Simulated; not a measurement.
# V2O5: structure and electronic properties, part 2 of 4

Aim: for V2O5, find the equilibrium cell and compute bands, density of states and charges.

DFT PBE+U+D3(BJ), scalar-relativistic, plane waves, PAW.

### 3 Rough relaxation on the coarse mesh

The input, input.yaml:

```yaml
crystal:
  lattice:
    - [11.503, 0.0, 0.0]
    - [0.0, 4.369, 0.0]
    - [0.0, 0.0, 3.557]
  atoms:
    - { symbol: V, position: [0.148, 0.097, 0.0] }
    - { symbol: V, position: [0.352, 0.903, 0.5] }
    - { symbol: V, position: [0.852, 0.097, 0.0] }
    - { symbol: V, position: [0.648, 0.903, 0.5] }
    - { symbol: O, position: [0.0, 0.08, 0.89] }
    - { symbol: O, position: [0.5, 0.92, 0.39] }
    - { symbol: O, position: [0.148, 0.45, 0.92] }
    - { symbol: O, position: [0.352, 0.55, 0.42] }
    - { symbol: O, position: [0.852, 0.45, 0.92] }
    - { symbol: O, position: [0.648, 0.55, 0.42] }
    - { symbol: O, position: [0.2, 0.03, 0.46] }
    - { symbol: O, position: [0.3, 0.97, 0.96] }
    - { symbol: O, position: [0.8, 0.03, 0.46] }
    - { symbol: O, position: [0.7, 0.97, 0.96] }
basis:
  ecutwfc: 420
kpoints:
  mp_grid: { grid: [2, 4, 6] }
hamiltonian:
  xc: pbe
  dispersion: d3bj
  hubbard: { sites: [{ species: V, l: d, u_eff: 3.25 }] }
scf:
  occupations: { method: gaussian, width: 0.1 }
output:
  forces: true
  stress: true
  eigenvalues: true
relax:
  adjacent_minimum: "off"
  f_tol: 0.05
  max_steps: 80
  cell: { stress_tol: 0.5 }
```

On the command line:

```
dft run input.yaml --threads 4 --pin off --max-ram 10240MiB --backend cpu --events-out ev --progress --plain --runs-dir out
```

The program printed:

```text
Warning: RAYON_NUM_THREADS=4 ignored (pool sized by the plan → 4); use --threads N
V: projections on atomic orbitals take those of the free atom [Ne] 3s2 3p6 3d3 4s2, of charge +0.00 (hamiltonian.pseudopotentials.projection_atoms); the dataset's partial waves leave at most 5.8e-7 of an orbital's norm unspanned inside its sphere
O: projections on atomic orbitals take those of the free atom [He] 2s2 2p4, of charge +0.00 (hamiltonian.pseudopotentials.projection_atoms); the dataset's partial waves leave at most 1.9e-8 of an orbital's norm unspanned inside its sphere
Engine: dft, x86_64-unknown-linux-gnu
Pseudopotentials: kind: paw
Pseudopotential: V, paw, valence charge 13, recommended cutoff 420 eV (normal), V.paw
Pseudopotential: O, paw, valence charge 6, recommended cutoff 420 eV (normal), O.paw
Functional definition: PBE
  parameter kappa = 0.804
  parameter beta = 0.06672455060314922
  exchange = pbe_x(kappa = kappa, mu = beta*pi^2/3)
  correlation = pbe_c(beta = beta)
Crystal: 14 atoms, lattice volume = 178.763 Å³
Basis set: ecut = 420 eV, 3479 PW (Γ), exchange–correlation on 160×60×48 points (8 copies of the dense FFT grid, shifted against one another)
Bands: 70, of which v1, the nominal top of the filled ones, is band 56 counted from 1 (55 counted from 0)
Symmetry: 4 space group operations
Space group: Pmn21 (ITA 31), of the structure as read, at distance tolerance 5.6e-5 Å
k-points: 24 of 48 (time reversal used)
Non-local potential: V, projectors of the file, l = 0: 3, l = 1: 2, l = 2: 3, l = 3: 1
Non-local potential: O, projectors of the file, l = 0: 2, l = 1: 2, l = 2: 1
PAW form: soft (Blöchl's): semilocal exchange-correlation on the pseudo side does not see the compensation charge
PAW one-centre angular grid: V, 590 points (default); XC on 64 Gauss nodes
PAW one-centre angular grid: O, 110 points (default); XC on 64 Gauss nodes
Initial density: superposition of atomic densities (chi_scale 0.1, normalization cell, long waves of neutral atoms under a Hubbard term (reshape's long-wave potential 0.03 eV rms, cloud 2.19 Å wide))
Initial wavefunctions: pseudopotential atomic-orbital guess
Functional: x = pbe(κ = 0.804, μ = 0.2195149727645171), c = pbe(β = 0.06672455060314922)
SCF iter   1: F=—  HF=-17319.468367 eV  |F-HF|=—  |Δ(HF+E_count)|=         —  Δρ=9.05e-2  dr2=1.79e1  ethr=3.10e-3  ⟨swp⟩=4.6  Hψ=5780  notcnv=0
preconditioner: auto → Resta (q_TF=auto, 2.524 Å⁻¹)  ε∞=7.3  [insulator: Δε(μ)=1.834 eV  Ē_g=9.890 eV  σ=0.100 eV  W_gap=1.00  n_scr=48 (ndim 8)  ℏωp=24.8 eV  f_vac=0.099  D(μ)=0.00/eV (n_scr^D=0)  ε∞_Penn≈7.3]
SCF iter   2: F=—  HF=-17316.454395 eV  |F-HF|=—  |Δ(HF+E_count)|=    3.01e0  Δρ=5.62e-2  dr2=5.23e0  ethr=3.10e-3  ⟨swp⟩=2.0  Hψ=3024  notcnv=0  defer=216
SCF iter   3: F=—  HF=-17315.858371 eV  |F-HF|=—  |Δ(HF+E_count)|=   5.96e-1  Δρ=4.07e-2  dr2=3.95e0  ethr=3.10e-3  ⟨swp⟩=2.0  Hψ=2864  notcnv=0  defer=232
SCF iter   4: F=—  HF=-17315.449771 eV  |F-HF|=—  |Δ(HF+E_count)|=   4.09e-1  Δρ=2.09e-2  dr2=8.27e-1  ethr=3.10e-3  ⟨swp⟩=2.5  Hψ=2268  notcnv=0  defer=232
SCF iter   5: F=—  HF=-17315.361114 eV  |F-HF|=—  |Δ(HF+E_count)|=   8.87e-2  Δρ=7.64e-3  dr2=1.06e-1  ethr=7.39e-4  ⟨swp⟩=2.2  Hψ=2162  notcnv=0  defer=220
SCF iter   6: F=—  HF=-17315.393890 eV  |F-HF|=—  |Δ(HF+E_count)|=   3.28e-2  Δρ=2.59e-3  dr2=1.66e-2  ethr=9.51e-5  ⟨swp⟩=2.0  Hψ=2210  notcnv=0  defer=220
SCF iter   7: F=—  HF=-17315.407802 eV  |F-HF|=—  |Δ(HF+E_count)|=   1.39e-2  Δρ=2.52e-3  dr2=1.33e-2  ethr=1.49e-5  ⟨swp⟩=2.0  Hψ=2390  notcnv=0  defer=220
SCF iter   8: F=—  HF=-17315.409436 eV  |F-HF|=—  |Δ(HF+E_count)|=   1.63e-3  Δρ=7.34e-4  dr2=1.18e-3  ethr=1.18e-5  ⟨swp⟩=2.0  Hψ=2338  notcnv=0  defer=220
SCF iter   9: F=—  HF=-17315.411323 eV  |F-HF|=—  |Δ(HF+E_count)|=   1.89e-3  Δρ=2.37e-4  dr2=1.10e-4  ethr=1.05e-6  ⟨swp⟩=2.0  Hψ=2211  notcnv=0  defer=220
SCF iter  10: F=—  HF=-17315.411449 eV  |F-HF|=—  |Δ(HF+E_count)|=   1.26e-4  Δρ=1.87e-4  dr2=6.94e-5  ethr=9.81e-8  ⟨swp⟩=2.0  Hψ=2326  notcnv=0  defer=220
SCF iter  11: F=—  HF=-17315.411451 eV  |F-HF|=—  |Δ(HF+E_count)|=   1.32e-6  Δρ=4.40e-5  dr2=4.22e-6  ethr=6.19e-8  ⟨swp⟩=2.0  Hψ=2094  notcnv=0  defer=220
SCF iter  12: F=—  HF=-17315.411451 eV  |F-HF|=—  |Δ(HF+E_count)|=   8.36e-7  Δρ=3.82e-5  dr2=2.79e-6  ethr=3.77e-9  ⟨swp⟩=2.0  Hψ=2286  notcnv=0  defer=220
SCF iter  13: F=—  HF=-17315.411451 eV  |F-HF|=—  |Δ(HF+E_count)|=   2.40e-7  Δρ=1.70e-5  dr2=5.61e-7  ethr=2.49e-9  ⟨swp⟩=1.8  Hψ=1640  notcnv=0  defer=220
SCF iter  14: F=-17315.411451 eV  HF=-17315.411451 eV  |F-HF|=3.26e-9  |Δ(HF+E_count)|=   3.74e-8  Δρ=2.28e-6  dr2=1.09e-8  ethr=8.93e-11  ⟨swp⟩=9.7  Hψ=7827  notcnv=0
SCF 1 converged in 14 iterations: F = -17315.411451 eV  dr2 = 1.09e-8
relax step   1: F+E_penalty+E_count = -17315.41145110 eV  Δ(F+E_penalty+E_count) = +0.000e0 eV  max|allowed force component| = 3.466e0 eV/Å  Δτ_max = 0.0000 Å  P = +16.601 GPa  Ω = 178.763 Å³  (14 SCF iters, dr2 threshold 1.00e-7 eV, accepted)
[... from here on, the SCF cycles and remarks between the steps are left out ...]
relax step   2: F+E_penalty+E_count = -17317.95889643 eV  Δ(F+E_penalty+E_count) = -2.547e0 eV  max|allowed force component| = 2.040e0 eV/Å  Δτ_max = 0.1948 Å  P = +5.200 GPa  Ω = 178.192 Å³  energy of the carried Pulay correction = +2.403e-3 eV  (10 SCF iters, dr2 threshold 1.40e-6 eV, accepted)
relax step   3: F+E_penalty+E_count = -17319.22081790 eV  Δ(F+E_penalty+E_count) = -1.262e0 eV  max|allowed force component| = 8.527e-1 eV/Å  Δτ_max = 0.2000 Å  P = +4.977 GPa  Ω = 174.849 Å³  energy of the carried Pulay correction = +1.664e-2 eV  (9 SCF iters, dr2 threshold 1.40e-6 eV, accepted)
relax step   4: F+E_penalty+E_count = -17319.47965536 eV  Δ(F+E_penalty+E_count) = -2.588e-1 eV  max|allowed force component| = 7.644e-1 eV/Å  Δτ_max = 0.2000 Å  P = -2.851 GPa  Ω = 183.355 Å³  energy of the carried Pulay correction = -1.907e-2 eV  (10 SCF iters, dr2 threshold 1.40e-6 eV, accepted)
relax step   5: F+E_penalty+E_count = -17319.49804420 eV  Δ(F+E_penalty+E_count) = -1.839e-2 eV  max|allowed force component| = 9.371e-1 eV/Å  Δτ_max = 0.0645 Å  P = +0.868 GPa  Ω = 183.206 Å³  energy of the carried Pulay correction = -1.846e-2 eV  (9 SCF iters, dr2 threshold 1.40e-6 eV, accepted)
relax step   6: F+E_penalty+E_count = -17319.56178420 eV  Δ(F+E_penalty+E_count) = -6.374e-2 eV  max|allowed force component| = 7.667e-2 eV/Å  Δτ_max = 0.0393 Å  P = +0.070 GPa  Ω = 181.712 Å³  energy of the carried Pulay correction = -1.230e-2 eV  (8 SCF iters, dr2 threshold 1.40e-6 eV, accepted)
relax step   7: F+E_penalty+E_count = -17319.56518001 eV  Δ(F+E_penalty+E_count) = -3.396e-3 eV  max|allowed force component| = 1.702e-2 eV/Å  Δτ_max = 0.0155 Å  P = -0.062 GPa  Ω = 181.507 Å³  energy of the carried Pulay correction = -1.145e-2 eV  (7 SCF iters, dr2 threshold 1.23e-6 eV, accepted)
relax step   8: F+E_penalty+E_count = -17319.57914304 eV  Δ(F+E_penalty+E_count) = -1.396e-2 eV  max|allowed force component| = 1.655e-2 eV/Å  Δτ_max = 0.0000 Å  P = +0.082 GPa  Ω = 181.507 Å³  stress off target by 1.59e-1 GPa  SCF on the basis re-selected at this cell (its energy is not comparable with the rows above)  (6 SCF iters)
basis re-selected at this cell: Δ(F+E_penalty+E_count) = -1.396e-2 eV, ΔP = +0.143 GPa vs the last step (what re-selecting the basis moved, of the pressure what is left beyond the Pulay correction that the steps carried, after the strain that the cell walked since its last selection, with what the two solves' SCF thresholds leave and, on support functions, any second-order correction that the steps lacked; it is no measure of the basis error at this ecutwfc). This SCF's stress stands 1.59e-1 GPa from its target on what of the cell is left free (relax.cell.stress_tol is 5.00e-1 GPa) and its largest allowed force component is 1.65e-2 eV/Å (relax.f_tol is 5.00e-2 eV/Å): within both
SCF converged after 6 iterations
Free energy (F): -17319.579143 eV
Harris-Foulkes:  -17319.579143 eV  (|F-HF|=5.34e-8)
Internal energy: -17319.579143 eV  (E = F + TS)
E sigma→0 (E₀):  -17319.579143 eV
Fermi energy:    5.271242 eV
--- Per-component energies (eV) ---
  E_band       = -1437.050863
  E_kinetic    = 3084.590777
  E_local      = -11260.332331  (includes V_loc(G=0)·N_el)
  E_nonlocal   = 270.584009
  E_hartree    = 4588.657103
  E_xc         = -1255.187427
  E_vxc        = -1596.269887  (∫ρ·V_xc dr)
  E_hubbard    = 13.855231  (on-site DFT+U / exact-exchange correction)
  E_vhub       = 7.020527  (the Hubbard potential's part of the band-sum identity)
  E_paw        = -6013.619291  (= ΣΔE_a)
  E_vpaw       = -1119.985082  (= ΣTr[D̂ρ^β])
  E_aug_tail   = 0.025054  (compensation charges beyond the density's cutoff)
  E_ewald      = -6745.905981
  E_disp       = -2.246287  (pairwise vdW)
  E_smearing   = -0.000000  (= −TS)
  E_closure    = -0.000000  (closes the sum)
  Σ components = -17319.579143   (vs F -17319.579143, Δ=0.00e0)
--- Forces (eV/Å), atoms counted from 1 ---
  atom   1  V     -0.01654822    -0.01353079    -0.00189523
  atom   2  V      0.01654822     0.01353079    -0.00189523
  atom   3  V      0.01654822    -0.01353079    -0.00189523
  atom   4  V     -0.01654822     0.01353079    -0.00189523
  atom   5  O     -0.00000000     0.01027532    -0.00012388
  atom   6  O      0.00000000    -0.01027532    -0.00012388
  atom   7  O     -0.00293342    -0.00225209     0.00046345
  atom   8  O      0.00293342     0.00225209     0.00046345
  atom   9  O      0.00293342    -0.00225209     0.00046345
  atom  10  O     -0.00293342     0.00225209     0.00046345
  atom  11  O      0.01246038    -0.00616807     0.00150220
  atom  12  O     -0.01246038     0.00616807     0.00150220
  atom  13  O     -0.01246038    -0.00616807     0.00150220
  atom  14  O      0.01246038     0.00616807     0.00150220
  max |Σ_I F_I| component: 3.39e-5 eV/Å
--- Stress (GPa, compression-positive) ---
       -0.023291      -0.000000       0.000000
       -0.000000       0.159029       0.000000
        0.000000       0.000000       0.110234
  P = ⅓ Tr σ = 0.0820 GPa (0.820 kbar)
--- Band table (eV; the first three rows and the last of 24) ---
  k-point 0: bands = ["-60.3804", "-60.3786", "-60.3688", "-60.3668", "-34.3340", "-34.3299", "-34.3226", "-34.3167", "-34.2891", "-34.2428", "-34.2119", "-34.1970", "-34.1946", "-34.1666", "-34.1604", "-34.1580", "-13.4408", "-13.3116", "-12.3263", "-12.1812", "-12.0640", "-12.0267", "-11.7426", "-11.7205", "-11.5874", "-11.5484", "-0.1548", "-0.1476", "-0.1204", "0.0013", "0.0981", "0.5900", "1.2364", "1.3021", "1.4902", "1.5516", "1.8567", "1.9139", "1.9596", "2.0347", "2.0431", "2.1479", "2.2168", "2.3461", "2.4087", "2.5427", "2.5455", "2.6428", "2.6732", "3.0989", "3.1599", "3.1667", "3.2895", "3.4347", "3.5271", "3.5753", "6.3799", "6.4598", "7.5293", "7.6473", "7.6514", "7.6916", "7.8859", "8.1335", "8.2980", "8.6762", "8.7126", "8.8602", "8.9786", "9.0606"]
[... 3 lines left out ...]
Occupation matrices written to <dir>
--- Relaxed structure (7 steps of the walk, 7 accepted, 1 SCFs on fresh bases) ---
  F+E_penalty+E_count = -17319.57914304 eV   max|allowed force component| = 1.655e-2 eV/Å   (the final SCF, on the basis selected at the relaxed cell)
  cell:  # Å, volume = 181.5072 Å³
    - [11.530702622957396, -5.283485971220876e-18, -4.475704709279101e-18]
    - [-2.006741737656612e-18, 4.405150245367756, -1.8877782802387987e-32]
    - [-1.3839938842828618e-18, -1.536925461846969e-32, 3.573365510328041]
  atoms:
    - { symbol: V, position: [0.1487951472470242, 0.11449806219477264, -0.049967490176824024] }
    - { symbol: V, position: [0.3512048527529758, 0.8855019378052275, 0.45003250982317605] }
    - { symbol: V, position: [0.8512048527529757, 0.11449806219477264, -0.049967490176824024] }
    - { symbol: V, position: [0.6487951472470243, 0.8855019378052275, 0.450032509823176] }
    - { symbol: O, position: [5.785832739370408e-19, 0.003195789277232856, 0.9500032735799727] }
    - { symbol: O, position: [0.5, 0.9968042107227671, 0.4500032735799727] }
    - { symbol: O, position: [0.14582966999177768, 0.47422936883915795, 0.9499797445509384] }
    - { symbol: O, position: [0.3541703300082222, 0.5257706311608421, 0.44997974455093837] }
    - { symbol: O, position: [0.8541703300082224, 0.47422936883915795, 0.9499797445509384] }
    - { symbol: O, position: [0.6458296699917778, 0.5257706311608421, 0.44997974455093837] }
    - { symbol: O, position: [0.18131131302039005, 0.006060839381337007, 0.4499861088358992] }
    - { symbol: O, position: [0.31868868697960995, 0.9939391606186628, 0.9499861088358992] }
    - { symbol: O, position: [0.8186886869796101, 0.006060839381337007, 0.4499861088358992] }
    - { symbol: O, position: [0.6813113130203899, 0.9939391606186628, 0.9499861088358992] }
```

It took 2.9 min on 4 threads of Intel Xeon at 2.50GHz (Skylake/Cascade Lake), shared host; peak memory 0.8 GiB.

Relaxation path:

```csv
step,E - E(step 1) (eV/cell),largest force component (eV/Å),pressure (GPa),volume (Å³)
1,0.0000,3.4661,16.60,178.76
2,-2.5474,2.0405,5.20,178.19
3,-3.8094,0.8527,4.98,174.85
4,-4.0682,0.7644,-2.85,183.35
5,-4.0866,0.9371,0.87,183.21
6,-4.1503,0.0767,0.07,181.71
7,-4.1537,0.0170,-0.06,181.51
8,-4.1677,0.0165,0.08,181.51
```

Step 1 is the start. Step 8 repeats the geometry before it on a plane-wave basis chosen anew for that cell, so its energy need not be comparable with the rows above.

|  | before | after | change |
| --- | --- | --- | --- |
| a (Å) | 11.503 | 11.531 | +0.2 % |
| b (Å) | 4.369 | 4.405 | +0.8 % |
| c (Å) | 3.557 | 3.573 | +0.5 % |
| volume (Å³/atom) | 12.77 | 12.96 | +1.5 % |
| shortest distance (Å) | 1.568 | 1.585 | +1.1 % |
| space group (0.01 Å) | Pmn2_1 | Pmmn | changed |

(Part 2 of 4 ends here.)
